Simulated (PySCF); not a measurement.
**UMP2/STO-3G run of NO2 (nitrogen dioxide)**

Aim: the energy change on altering one bond length of NO2 (nitrogen dioxide) at UMP2/STO-3G, from 2 runs. 

The results are computed with PySCF 2.14.0.

**Experimental background.**

Nitrogen dioxide is a bent molecule. In the gas phase, a compiled structure gives an N–O bond length of 1.188 ± 0.005 Å and an O–N–O angle of 134.10 ± 0.25° [4].

Its compiled enthalpy of formation from the elements, for the ideal gas at 0 K, is 8.59 ± 0.2 kcal/mol [1]. At 298 K, reference works give 34.23 ± 0.5 kJ/mol [2] and 7.93 kcal/mol [3]. The second of these is about 33 kJ/mol, so the two differ by roughly 1 kJ/mol, more than the uncertainty attached to the first. The molar heat capacity of the gas at constant volume is listed as 6.9 cal/(mol K) at room temperature [8].

The first adiabatic ionisation energy is 9.586 ± 0.002 eV [6] and the electron affinity 2.273 eV [7], both compiled values. The gas-phase proton affinity is tabulated as 591.0 kJ/mol [5]. For the oxygen 1s level, a compilation of gas-phase photoelectron data gives a binding energy of 541.3 eV [11].

The permanent electric dipole moment is listed as 0.316 × 10⁻¹⁸ esu cm, and the mean polarisability volume as 30.2 × 10⁻²⁵ cm³ [9].

In the near infrared, the ν₁+3ν₃ combination band of the main isotopologue, ¹⁶O¹⁴N¹⁶O, is centred at 5984.7 cm⁻¹, a value quoted from earlier work [10]. The same band of ¹⁸O¹⁴N¹⁸O was first observed at 5854 cm⁻¹, with a Fourier-transform spectrometer coupled to an optical cavity that lengthens the absorption path [10]. That measurement was made at room temperature on a gas mixture at a total pressure of 8.2 mbar, prepared by oxygen exchange between NO₂ and H₂¹⁸O [10]. Replacing both oxygen atoms thus lowers the band centre by about 131 cm⁻¹. Because of anharmonicity, both centres lie below the corresponding sums of harmonic wavenumbers.

Sources

[1] a printed reference work, on enthalpies of formation of small gas molecules
[2] a printed reference work, on thermodynamic properties of minerals and nitrogen compounds
[3] a printed reference work, on thermochemical properties of nickel, niobium and nitrogen compounds
[4] a printed reference work, on bond lengths and angles of inorganic molecules
[5] a printed reference work, on gas-phase proton affinities and ionisation energies
[6] a printed reference work, on ionisation energies of gas-phase atoms and small molecules
[7] a printed reference work, on electron affinities and ionization of atoms and molecules
[8] a printed reference work, on kinetic theory and specific heats of gases
[9] a printed reference work, on physical properties of adsorbate gases and vapors
[10] "Experimental observation of the ν1+3ν3 combination bands of 16O14N18O and 18O14N18O in the near infrared spectral region" (2024, doi:10.1016/j.heliyon.2024.e24853)
[11] a printed reference work, on core-level binding energies from photoelectron spectroscopy

This is context; the session makes no direct comparison.

## Step 1: The molecule

NO2 has 3 atoms, charge 0, and is taken as a doublet. SMILES: `[O]N=O`. Geometry: relaxed at GFN2-xTB.

Bond lengths: O1–N2 1.181 Å, N2–O3 1.181 Å. Angles: O1–N2–O3 137.9°.

## Step 2: The energy at UMP2/STO-3G

The input, input.py:

```python
# nitrogen dioxide
from pyscf import gto, scf, mp

mol = gto.M(
    atom='O 0.201690 -1.092400 -0.004860; N -0.247880 -0.008390 -0.136210; O 0.046180 1.100790 0.141070',
    basis='sto-3g',
    max_memory=1860,
    verbose=4,
    spin=1,
)

mf = scf.UHF(mol)
mf.conv_tol = 1e-10
mf.kernel()
if not mf.converged:
    mf = mf.newton().run(mf.mo_coeff, mf.mo_occ)

pt = mp.MP2(mf, frozen=3).run()
etot = pt.e_tot
print('E(%s) = %.9f' % ('MP2', etot))
```

Run with:

```console
$ OMP_NUM_THREADS=1 python input.py
```

What it wrote:

```text
PySCF version 2.14.0

[INPUT] num. atoms = 3
[INPUT] num. electrons = 23
[INPUT] charge = 0
[INPUT] spin (= nelec alpha-beta = 2S) = 1
[INPUT] symmetry False subgroup None
[INPUT] Mole.unit = angstrom
[INPUT] Symbol           X                Y                Z      unit          X                Y                Z       unit  Magmom
[INPUT]  1 O      0.201690000000  -1.092400000000  -0.004860000000 AA    0.381138862064  -2.064336818475  -0.009184068965 Bohr   0.0
[INPUT]  2 N     -0.247880000000  -0.008390000000  -0.136210000000 AA   -0.468425311757  -0.015854802185  -0.257399595427 Bohr   0.0
[INPUT]  3 O      0.046180000000   1.100790000000   0.141070000000 AA    0.087267552432   2.080191620660   0.266583664392 Bohr   0.0

nuclear repulsion = 65.5670012668303
number of shells = 9
number of NR pGTOs = 45
number of NR cGTOs = 15
basis = sto-3g
ecp = {}

******** <class 'pyscf.scf.uhf.UHF'> ********
method = UHF
initial guess = minao
damping factor = 0
level_shift factor = 0
DIIS = <class 'pyscf.scf.diis.CDIIS'>
diis_start_cycle = 1
diis_space = 8
diis_damp = 0
SCF conv_tol = 1e-10
SCF conv_tol_grad = None
SCF max_cycles = 50
direct_scf = True
direct_scf_tol = 1e-13
number electrons alpha = 12  beta = 11
Set gradient conv threshold to 1e-05
init E= -202.069719435162
[... the frontier-level lines of each cycle are left out ...]

cycle= 1 E= -201.126377900239  delta_E= 0.943  |g|= 0.498  |ddm|= 2.14
cycle= 2 E= -201.231389770634  delta_E= -0.105  |g|= 0.251  |ddm|= 0.806
cycle= 3 E= -201.264356613593  delta_E= -0.033  |g|= 0.0196  |ddm|= 0.258
cycle= 4 E= -201.264874355265  delta_E= -0.000518  |g|= 0.00549  |ddm|= 0.0618
cycle= 5 E= -201.26491723645  delta_E= -4.29e-05  |g|= 0.0021  |ddm|= 0.0154
cycle= 6 E= -201.264923806862  delta_E= -6.57e-06  |g|= 0.000936  |ddm|= 0.00686
cycle= 7 E= -201.264924574795  delta_E= -7.68e-07  |g|= 0.00043  |ddm|= 0.00152
cycle= 8 E= -201.26492498696  delta_E= -4.12e-07  |g|= 0.000194  |ddm|= 0.00126
cycle= 9 E= -201.26492515129  delta_E= -1.64e-07  |g|= 4.78e-05  |ddm|= 0.0011
cycle= 10 E= -201.264925159351  delta_E= -8.06e-09  |g|= 1.78e-05  |ddm|= 0.000235
cycle= 11 E= -201.264925160501  delta_E= -1.15e-09  |g|= 1.23e-05  |ddm|= 7.56e-05
cycle= 12 E= -201.264925161099  delta_E= -5.98e-10  |g|= 1.23e-05  |ddm|= 4.22e-05
cycle= 13 E= -201.264925161212  delta_E= -1.14e-10  |g|= 1.25e-05  |ddm|= 7.83e-06
cycle= 14 E= -201.26492515958  delta_E= 1.63e-09  |g|= 1.04e-05  |ddm|= 0.000126
cycle= 15 E= -201.26492515885  delta_E= 7.29e-10  |g|= 9.01e-06  |ddm|= 9.74e-05
cycle= 16 E= -201.264925159145  delta_E= -2.95e-10  |g|= 8.77e-06  |ddm|= 3.73e-05
cycle= 17 E= -201.264925159451  delta_E= -3.06e-10  |g|= 8.5e-06  |ddm|= 3.17e-05
cycle= 18 E= -201.264925161398  delta_E= -1.95e-09  |g|= 7.7e-06  |ddm|= 0.000208
cycle= 19 E= -201.264925165073  delta_E= -3.67e-09  |g|= 5.65e-06  |ddm|= 0.00051
cycle= 20 E= -201.264925167258  delta_E= -2.19e-09  |g|= 3.49e-06  |ddm|= 0.000525
cycle= 21 E= -201.264925167816  delta_E= -5.58e-10  |g|= 1.58e-06  |ddm|= 0.000329
cycle= 22 E= -201.264925167854  delta_E= -3.84e-11  |g|= 6.6e-07  |ddm|= 8.01e-05
Extra cycle  E= -201.264925167855  delta_E= -9.09e-13  |g|= 5.02e-07  |ddm|= 1.28e-06
converged SCF energy = -201.264925167855  <S^2> = 0.7598703  2S+1 = 2.0098461

******** <class 'pyscf.mp.ump2.UMP2'> ********
nocc = (np.int64(9), np.int64(8)), nmo = (12, 12)
frozen orbitals 3
E(UMP2) = -201.460434196208  E_corr = -0.195509028352402
E(SCS-UMP2) = -201.45117622902  E_corr = -0.186251061164361
E_corr(same-spin) = -0.055799737913679
E_corr(oppo-spin) = -0.139709290438723
E(MP2) = -201.460434196
```

Run time: 0.85 s. Hardware: 1 thread of Arm Neoverse V1, shared host; peak memory 0.12 GiB.

## Step 3: The distorted shape, same level

The input, job.py:

```python
from pyscf import gto, scf, mp

system = gto.Mole()
system.atom = [
    ('O', (1.010907, -3.043596, 0.231567)),
    ('N', (-0.247880, -0.008390, -0.136210)),
    ('O', (0.046180, 1.100790, 0.141070)),
]
system.spin = 1
system.max_memory = 1860
system.verbose = 4
system.basis = 'sto-3g'
system.build()

mf = scf.UHF(system)
mf.conv_tol = 1e-10
mf.kernel()
if not mf.converged:
    mf = mf.newton().run(mf.mo_coeff, mf.mo_occ)

pt = mp.MP2(mf, frozen=3).run()
etot = pt.e_tot
print('E = %.10f Eh' % etot)
```

Run with:

```console
$ OMP_NUM_THREADS=1 python job.py
```

What it wrote:

```text
PySCF version 2.14.0

[INPUT] num. atoms = 3
[INPUT] num. electrons = 23
[INPUT] charge = 0
[INPUT] spin (= nelec alpha-beta = 2S) = 1
[INPUT] symmetry False subgroup None
[INPUT] Mole.unit = angstrom
[INPUT] Symbol           X                Y                Z      unit          X                Y                Z       unit  Magmom
[INPUT]  1 O      1.010907000000  -3.043596000000   0.231567000000 AA    1.910337367406  -5.751562873822   0.437598209487 Bohr   0.0
[INPUT]  2 N     -0.247880000000  -0.008390000000  -0.136210000000 AA   -0.468425311757  -0.015854802185  -0.257399595427 Bohr   0.0
[INPUT]  3 O      0.046180000000   1.100790000000   0.141070000000 AA    0.087267552432   2.080191620660   0.266583664392 Bohr   0.0

nuclear repulsion = 42.022222638467
number of shells = 9
number of NR pGTOs = 45
number of NR cGTOs = 15
basis = sto-3g
ecp = {}

******** <class 'pyscf.scf.uhf.UHF'> ********
method = UHF
initial guess = minao
damping factor = 0
level_shift factor = 0
DIIS = <class 'pyscf.scf.diis.CDIIS'>
diis_start_cycle = 1
diis_space = 8
diis_damp = 0
SCF conv_tol = 1e-10
SCF conv_tol_grad = None
SCF max_cycles = 50
direct_scf = True
direct_scf_tol = 1e-13
number electrons alpha = 12  beta = 11
Set gradient conv threshold to 1e-05
init E= -200.723262154569
[... the frontier-level lines of each cycle are left out ...]


cycle= 1 E= -200.736610294915  delta_E= -0.0133  |g|= 0.249  |ddm|= 1.88
cycle= 2 E= -196.396959827231  delta_E= 4.34  |g|= 0.174  |ddm|= 3.18


cycle= 3 E= -198.97617374392  delta_E= -2.58  |g|= 0.262  |ddm|= 3.48
cycle= 4 E= -200.74678697413  delta_E= -1.77  |g|= 0.192  |ddm|=  1.4
cycle= 5 E= -200.762863799093  delta_E= -0.0161  |g|= 0.094  |ddm|= 0.0859
cycle= 6 E= -200.76900161873  delta_E= -0.00614  |g|= 0.0387  |ddm|= 0.0931
cycle= 7 E= -200.820565727428  delta_E= -0.0516  |g|= 0.161  |ddm|= 0.422
cycle= 8 E= -196.413311276387  delta_E= 4.41  |g|= 0.213  |ddm|= 3.13
cycle= 9 E= -196.413267548236  delta_E= 4.37e-05  |g|= 0.214  |ddm|= 0.00945
cycle= 10 E= -196.432390153407  delta_E= -0.0191  |g|= 0.31  |ddm|= 0.0755
[... cycles 11 to 40 left out ...]
cycle= 41 E= -201.316866341922  delta_E= 0.00451  |g|= 0.0972  |ddm|= 0.0756
cycle= 42 E= -201.333101728046  delta_E= -0.0162  |g|= 0.0182  |ddm|= 0.303
cycle= 43 E= -201.333366015596  delta_E= -0.000264  |g|= 0.00296  |ddm|= 0.0439
cycle= 44 E= -201.333377817597  delta_E= -1.18e-05  |g|= 0.0011  |ddm|= 0.0086
cycle= 45 E= -201.333382009075  delta_E= -4.19e-06  |g|= 0.000681  |ddm|= 0.00424
cycle= 46 E= -201.333384894607  delta_E= -2.89e-06  |g|= 0.000473  |ddm|= 0.00426
cycle= 47 E= -201.333385998994  delta_E= -1.1e-06  |g|= 0.000402  |ddm|= 0.00203
cycle= 48 E= -201.333386923925  delta_E= -9.25e-07  |g|= 0.000376  |ddm|= 0.00192
cycle= 49 E= -201.333387463527  delta_E= -5.4e-07  |g|= 0.000368  |ddm|= 0.00109
cycle= 50 E= -201.333389763082  delta_E= -2.3e-06  |g|= 0.000345  |ddm|= 0.00477
SCF not converged.
SCF energy = -201.333389763082 after 50 cycles  <S^2> = 1.8365803  2S+1 = 2.889

******** <class 'pyscf.soscf.newton_ah.SecondOrderUHF'> ********
method = SecondOrderUHF
initial guess = minao
damping factor = 0
level_shift factor = 0
DIIS = <class 'pyscf.scf.diis.CDIIS'>
diis_start_cycle = 1
diis_space = 8
diis_damp = 0
SCF conv_tol = 1e-10
SCF conv_tol_grad = None
SCF max_cycles = 50
direct_scf = True
direct_scf_tol = 1e-13
number electrons alpha = 12  beta = 11
******** <class 'pyscf.scf.uhf.UHF'> Newton solver flags ********
SCF tol = 1e-10
conv_tol_grad = None
max. SCF cycles = 50
direct_scf = True
direct_scf_tol = 1e-13
max_cycle_inner = 12
max_stepsize = 0.05
ah_start_tol = 1e+09
ah_level_shift = 0
ah_conv_tol = 1e-12
ah_lindep = 1e-14
ah_start_cycle = 1
ah_max_cycle = 40
ah_grad_trust_region = 2.5
kf_interval = 4
kf_trust_region = 5
canonicalization = True
Set conv_tol_grad to 1e-05
Initial guess E= -201.333389763082  |g|= 0.000345084
macro= 0  E= -201.333394413946  delta_E= -4.65086e-06  |g|= 0.000345084  1 KF 8 JK
macro= 1  E= -201.333418435183  delta_E= -2.40212e-05  |g|= 0.000747696  1 KF 5 JK
macro= 2  E= -201.333461867949  delta_E= -4.34328e-05  |g|= 1.33342e-05  4 KF 19 JK
macro= 3  E= -201.333461868003  delta_E= -5.43992e-11  |g|= 3.31135e-06  1 KF 2 JK
Canonicalize SCF orbitals
macro X = 4  E=-201.333461868003  |g|= 3.31135e-06  total 8 KF 39 JK
converged SCF energy = -201.333461868003  <S^2> = 1.8569189  2S+1 = 2.9030459

******** <class 'pyscf.mp.ump2.UMP2'> ********
nocc = (np.int64(9), np.int64(8)), nmo = (12, 12)
frozen orbitals 3
E(UMP2) = -201.448340735072  E_corr = -0.114878867068431
E(SCS-UMP2) = -201.441074490645  E_corr = -0.107612622642091
E_corr(same-spin) = -0.0348946359692603
E_corr(oppo-spin) = -0.0799842310991705
E = -201.4483407351 Eh
```

Wall time 0.93 s (1 thread of Arm Neoverse V1, shared host); peak memory 0.12 GiB.

## Step 4: What came out

Level: UMP2/STO-3G, 3 core orbitals frozen.

| quantity | value |
| --- | --- |
| first shape: total energy | -201.46043 Eh |
| first shape: dipole moment (Hartree–Fock density) | 0.20 D |
| first shape: HOMO energy (Hartree–Fock orbitals) (highest over α and β) | -9.58 eV |
| first shape: LUMO energy (Hartree–Fock orbitals) (lowest over α and β) | 5.42 eV |
| first shape: correlation energy (3 core orbitals frozen) | -195.5 mEh |
| first shape: ⟨S²⟩ of the reference determinant | 0.760 |
| distorted shape: total energy | -201.44834 Eh |
| distorted shape: dipole moment (Hartree–Fock density) | 0.21 D |
| distorted shape: HOMO energy (Hartree–Fock orbitals) (highest over α and β) | -9.02 eV |
| distorted shape: LUMO energy (Hartree–Fock orbitals) (lowest over α and β) | 6.28 eV |
| distorted shape: correlation energy (3 core orbitals frozen) | -114.9 mEh |
| distorted shape: ⟨S²⟩ of the reference determinant | 1.857 |
| energy change with the O1–N2 bond stretched from 1.181 to 3.306 Å | 0.329 eV |

**Reading.** With the O1–N2 bond stretched from 1.181 to 3.306 Å the energy rises by 0.33 eV (7.6 kcal/mol). The first shape isn't relaxed at this level, so the change isn't measured from a minimum. The minimal basis adds a large error of its own. Mulliken charges (first shape) of the mean-field density run from -0.11 on O3 to +0.22 on N2; they depend strongly on the basis. ⟨S²⟩ (distorted shape) is 1.86 where a pure doublet has 0.75: the reference is spin-contaminated. Mulliken charges (distorted shape) of the mean-field density run from -0.05 on O3 to +0.05 on N2; they depend strongly on the basis.
